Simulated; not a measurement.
**Co (Cobalt) (101): surface energy and levels**

This session takes Co (Cobalt) and sets out to relax the bulk, then compute energy, relaxation and work function or band edges of the (101) face.

Program: an electronic-structure code. Level of theory: DFT PBE, scalar-relativistic, plane waves, PAW. These are calculated values, not measurements.

**Measured values to compare with.**

A printed reference work, data compilation reports, for a bulk crystal of Co at 293.15 K: lattice constant a 2.5071 Å.

The runs below are set against these values where they give the same quantity.

## 1. The starting structure

Symmetry: P6_3/mmc, No. 194, hexagonal system. The conventional cell has a = 2.507 Å, b = 2.507 Å, c = 4.070 Å, α = 90.00°, β = 90.00°, γ = 120.00°. Co (site symmetry -6m2) is surrounded by 12 Co at 2.50 to 2.51 Å.

Coordinates:

```cif
data_structure
_symmetry_space_group_name_H-M 'P 1'
_symmetry_Int_Tables_number 1
_cell_length_a 2.5074
_cell_length_b 2.5074
_cell_length_c 4.0699
_cell_angle_alpha 90.000
_cell_angle_beta 90.000
_cell_angle_gamma 120.000
_cell_volume 22.16
loop_
_atom_site_label
_atom_site_type_symbol
_atom_site_fract_x
_atom_site_fract_y
_atom_site_fract_z
_atom_site_occupancy
Co1 Co 0.33333 0.66667 0.25000 1
Co2 Co 0.66667 0.33333 0.75000 1
```

Source of the structure: the Crystallography Open Database.

## 2. Probe: one point at the start

input.yaml reads:

```yaml
crystal:
  lattice:
    - [2.5074, 0.0, 0.0]
    - [-1.2537, 2.1714720974, 0.0]
    - [0.0, 0.0, 4.0699]
  atoms:
    - { symbol: Co, position: [0.3333333333, 0.6666666667, 0.25], spin: 3.0 }
    - { symbol: Co, position: [0.6666666667, 0.3333333333, 0.75], spin: 3.0 }
basis:
  ecutwfc: 420
kpoints:
  mp_grid: { grid: [9, 9, 4] }
hamiltonian:
  xc: pbe
scf:
  occupations: { method: gaussian, width: 0.1 }
  lower_state_search: "off"
output:
  forces: true
  stress: true
  eigenvalues: true
  populations: true
magnetization:
  spin_polarized: true
```

Started as:

```console
dft run input.yaml --threads 4 --pin off --max-ram 10240MiB --backend cpu --events-out ev --progress --plain --runs-dir out
```

The log of the run:

```text
Warning: RAYON_NUM_THREADS=4 ignored (pool sized by the plan → 4); use --threads N
Engine: dft, x86_64-unknown-linux-gnu
Pseudopotentials: kind: paw
Pseudopotential: Co, paw, valence charge 17, recommended cutoff 420 eV (normal), Co.paw
Functional definition: PBE
  parameter kappa = 0.804
  parameter beta = 0.06672455060314922
  exchange = pbe_x(kappa = kappa, mu = beta*pi^2/3)
  correlation = pbe_c(beta = beta)
Crystal: 2 atoms, lattice volume = 22.160 Å³
Basis set: ecut = 420 eV, 415 PW (Γ), exchange–correlation on 36×36×60 points (8 copies of the dense FFT grid, shifted against one another)
Bands: 24, of which v1, the nominal top of the filled ones, is band 17 counted from 1 (16 counted from 0)
Symmetry: 24 space group operations
Space group: P63/mmc (ITA 194), of the structure as read, at distance tolerance 2.8e-5 Å
Magnetic group: BNS 194.263 (UNI 1493), of the structure as read, at distance tolerance 2.8e-5 Å
k-points: 36 of 324
Non-local potential: Co, projectors of the file, l = 0: 3, l = 1: 2, l = 2: 3, l = 3: 1
PAW form: soft (Blöchl's): semilocal exchange-correlation on the pseudo side does not see the compensation charge
PAW one-centre angular grid: Co, 590 points (default); XC on 64 Gauss nodes
Initial density: superposition of atomic densities (chi_scale 0.1, normalization cell)
Starting moments: Σ|m| = 6 μB on 2 of 2 sites
Initial wavefunctions: pseudopotential atomic-orbital guess
Functional: x = pbe(κ = 0.804, μ = 0.2195149727645171), c = pbe(β = 0.06672455060314922)
iter 1 solved again at ethr=8.43e-4 eV; its pass at ethr=3.10e-3 eV (dr2=2.87e-1 eV) is discarded
SCF iter   1: F=—  HF=-10251.827712 eV  |F-HF|=—  |Δ(HF+E_count)|=         —  Δρ=1.27e-1 (↑1.27e-1 ↓8.57e-2)  dr2=2.87e-1  dr2_m=2.27e0  M=3.740 μB ∫|m|=3.974 μB  β_m=0.30  ethr=8.43e-4  ⟨swp⟩=1.0  Hψ=8633  notcnv=0
Mixer restart at iter 1: flushing history
preconditioner: auto → none  [metal: Δε(μ)=0.029 eV  Ē_g=10.867 eV  σ=0.100 eV  W_gap=0.16  n_scr=8 (ndim 8)  ℏωp=33.5 eV  f_vac=0.000  D(μ)=2.31/eV (n_scr^D=34)  sad-step TF]
spin-set hold released at iteration 1 (the charge has settled, or the pull on large starting moments outlasts its swing): the magnetisation degrees of freedom join the quasi-Newton model from the next iteration; the mixer history was flushed
SCF iter   2: F=—  HF=-10252.017523 eV  |F-HF|=—  |Δ(HF+E_count)|=   1.90e-1  Δρ=8.49e-2 (↑8.49e-2 ↓7.08e-2)  dr2=4.45e-2  dr2_m=1.23e0  M=3.678 μB ∫|m|=3.922 μB  β_m=0.65  ethr=8.43e-4  ⟨swp⟩=2.0  Hψ=2205  notcnv=0
SCF iter   3: F=—  HF=-10252.499877 eV  |F-HF|=—  |Δ(HF+E_count)|=   4.82e-1  Δρ=6.24e-2 (↑6.24e-2 ↓3.10e-2)  dr2=1.03e0  dr2_m=5.82e-2  M=3.375 μB ∫|m|=3.722 μB  β_m=0.47  ethr=1.31e-4  ⟨swp⟩=2.3  Hψ=3633  notcnv=0  defer=12
SCF iter   4: F=—  HF=-10252.277399 eV  |F-HF|=—  |Δ(HF+E_count)|=   2.22e-1  Δρ=1.82e-2 (↑7.57e-3 ↓1.82e-2)  dr2=1.63e-2  dr2_m=3.08e-2  M=3.249 μB ∫|m|=3.601 μB  β_m=0.73  ethr=1.31e-4  ⟨swp⟩=2.2  Hψ=3757  notcnv=0  defer=128
SCF iter   5: F=—  HF=-10252.286477 eV  |F-HF|=—  |Δ(HF+E_count)|=   9.08e-3  Δρ=9.47e-3 (↑2.48e-3 ↓9.47e-3)  dr2=1.60e-2  dr2_m=2.62e-3  M=3.193 μB ∫|m|=3.540 μB  β_m=0.87  ethr=4.81e-5  ⟨swp⟩=2.2  Hψ=2563  notcnv=0  defer=128
SCF iter   6: F=—  HF=-10252.285274 eV  |F-HF|=—  |Δ(HF+E_count)|=   1.20e-3  Δρ=1.63e-3 (↑7.63e-4 ↓1.63e-3)  dr2=4.07e-4  dr2_m=5.62e-5  M=3.191 μB ∫|m|=3.523 μB  β_m=0.77  ethr=4.72e-5  ⟨swp⟩=1.7  Hψ=2046  notcnv=0  defer=128
SCF iter   7: F=—  HF=-10252.285171 eV  |F-HF|=—  |Δ(HF+E_count)|=   1.03e-4  Δρ=4.94e-4 (↑4.94e-4 ↓2.10e-4)  dr2=4.32e-5  dr2_m=8.26e-6  M=3.191 μB ∫|m|=3.520 μB  β_m=0.89  ethr=1.20e-6  ⟨swp⟩=2.2  Hψ=2806  notcnv=0  defer=128
SCF iter   8: F=—  HF=-10252.285186 eV  |F-HF|=—  |Δ(HF+E_count)|=   1.55e-5  Δρ=1.24e-4 (↑1.24e-4 ↓5.10e-5)  dr2=2.42e-6  dr2_m=7.36e-7  M=3.191 μB ∫|m|=3.518 μB  β_m=0.92  ethr=1.27e-7  ⟨swp⟩=1.5  Hψ=1839  notcnv=0  defer=128
SCF iter   9: F=—  HF=-10252.285187 eV  |F-HF|=—  |Δ(HF+E_count)|=   7.80e-7  Δρ=2.16e-5 (↑1.70e-5 ↓2.16e-5)  dr2=1.24e-7  dr2_m=1.08e-8  M=3.191 μB ∫|m|=3.517 μB  β_m=0.96  ethr=7.13e-9  ⟨swp⟩=2.3  Hψ=2865  notcnv=0  defer=128
SCF iter  10: F=-10252.285187 eV  HF=-10252.285187 eV  |F-HF|=9.53e-10  |Δ(HF+E_count)|=   5.38e-9  Δρ=3.69e-6 (↑1.22e-6 ↓3.69e-6)  dr2=1.84e-9  dr2_m=6.54e-10  M=3.191 μB ∫|m|=3.517 μB  ethr=2.94e-10  ⟨swp⟩=7.1  Hψ=5833  notcnv=0
SCF 1 converged in 10 iterations: F = -10252.285187 eV  dr2 = 1.84e-9
SCF converged after 10 iterations
Magnetization: 3.1914 μB (18.5957 up, 15.4043 down)
Absolute magnetization: 3.5182 μB (∫|ρ↑−ρ↓|, with the PAW one-centre terms)
Spin contamination: 0.0558 ħ² per cell (⟨S²⟩ above its minimum at these occupations)
Per-site moments (μB) at R_I (Å): [(1.6704083140140993, 1.0301526960579444), (1.6704083140140993, 1.0301526960579444)]
Free energy (F): -10252.285187 eV
Harris-Foulkes:  -10252.285187 eV  (|F-HF|=9.53e-10)
Internal energy: -10252.275039 eV  (E = F + TS)
E sigma→0 (E₀):  -10252.280113 eV
Entropy (-TS):   -0.010148 eV (-5.074 meV/atom)
Fermi energy:    18.235433 eV
--- Per-component energies (eV) ---
  E_band       = -502.459537
  E_kinetic    = 906.109970
  E_local      = -5725.152639  (includes V_loc(G=0)·N_el)
  E_nonlocal   = 908.438910
  E_hartree    = 2397.411094
  E_xc         = -317.545200
  E_vxc        = -409.738275  (∫ρ·V_xc dr)
  E_paw        = -3030.262929  (= ΣΔE_a)
  E_vpaw       = -976.935772  (= ΣTr[D̂ρ^β])
  E_aug_tail   = 0.000160  (compensation charges beyond the density's cutoff)
  E_ewald      = -5391.274405
  E_smearing   = -0.010148  (= −TS)
  E_closure    = -0.000000  (closes the sum)
  Σ components = -10252.285187   (vs F -10252.285187, Δ=0.00e0)
--- Forces (eV/Å), atoms counted from 1 ---
  atom   1  Co    -0.00000000     0.00000000     0.00000000
  atom   2  Co    -0.00000000     0.00000000     0.00000000
  max |Σ_I F_I| component: 1.85e-17 eV/Å
--- Stress (GPa, compression-positive) ---
       -5.026018      -0.000000       0.000000
        0.000000      -5.026018       0.000000
        0.000000       0.000000      -3.795895
  P = ⅓ Tr σ = -4.6160 GPa (-46.160 kbar)
--- Band table (eV; the first three rows and the last of 72) ---
  k-point 0 ↑: bands = ["-77.8024", "-77.7511", "-41.1968", "-40.9237", "-40.9237", "-40.8935", "-40.8798", "-40.8798", "9.3271", "13.1512", "15.6366", "15.6832", "15.6832", "15.9847", "15.9847", "16.3236", "16.3236", "17.3887", "17.3887", "18.0181", "24.3029", "39.8688", "42.1082", "42.1082"]
  k-point 1 ↑: bands = ["-77.7950", "-77.7586", "-41.1529", "-40.9385", "-40.9173", "-40.9173", "-40.8863", "-40.8863", "9.9353", "12.9224", "15.4937", "15.5839", "15.5839", "15.8399", "15.8399", "16.3349", "16.6294", "16.6294", "17.3416", "17.3416", "27.2997", "38.6873", "40.1658", "41.8565"]
  k-point 2 ↑: bands = ["-77.7769", "-77.7769", "-41.0463", "-41.0463", "-40.9018", "-40.9018", "-40.9018", "-40.9018", "11.5380", "11.5380", "15.3338", "15.3338", "15.6181", "15.6181", "15.6181", "15.6181", "17.0865", "17.0865", "17.0865", "17.0865", "32.7836", "32.7836", "40.5549", "40.5549"]
  k-point 35 ↓: bands = ["-75.6985", "-75.6985", "-39.1438", "-39.1438", "-39.0845", "-39.0845", "-38.9342", "-38.9342", "15.6914", "15.6914", "15.7726", "15.7726", "16.4999", "16.4999", "18.0600", "18.0600", "19.3087", "19.3087", "24.3992", "24.3992", "26.0648", "26.0648", "28.1569", "28.1569"]
--- Löwdin populations: 2 sites ---
  site symbol       q [e]    m [muB]
     0     Co     16.7812     1.6590
     1     Co     16.7812     1.6590
  spilling = 0.012872 (of n_electrons = 34.000000)
```

Run time: 5.7 s. Hardware: 4 threads of Intel Xeon Platinum 8259CL at 2.50GHz (Skylake/Cascade Lake), shared host; peak memory 0.36 GiB.

By site:

| atom | moment in the atom's sphere (μB) | Löwdin electrons |
| --- | --- | --- |
| Co1 | 1.67 | 16.78 |
| Co2 | 1.67 | 16.78 |

The Löwdin counts miss 0.44 of the 34 electrons, which the atomic orbitals do not span, so they are no charges.

From the probe: pressure -4.6 GPa, largest force 0.00 eV/Å, gap on this mesh none (metal). By this gap the next run takes a mesh of 21×21×10.

(Continued in part 2 of 4.)
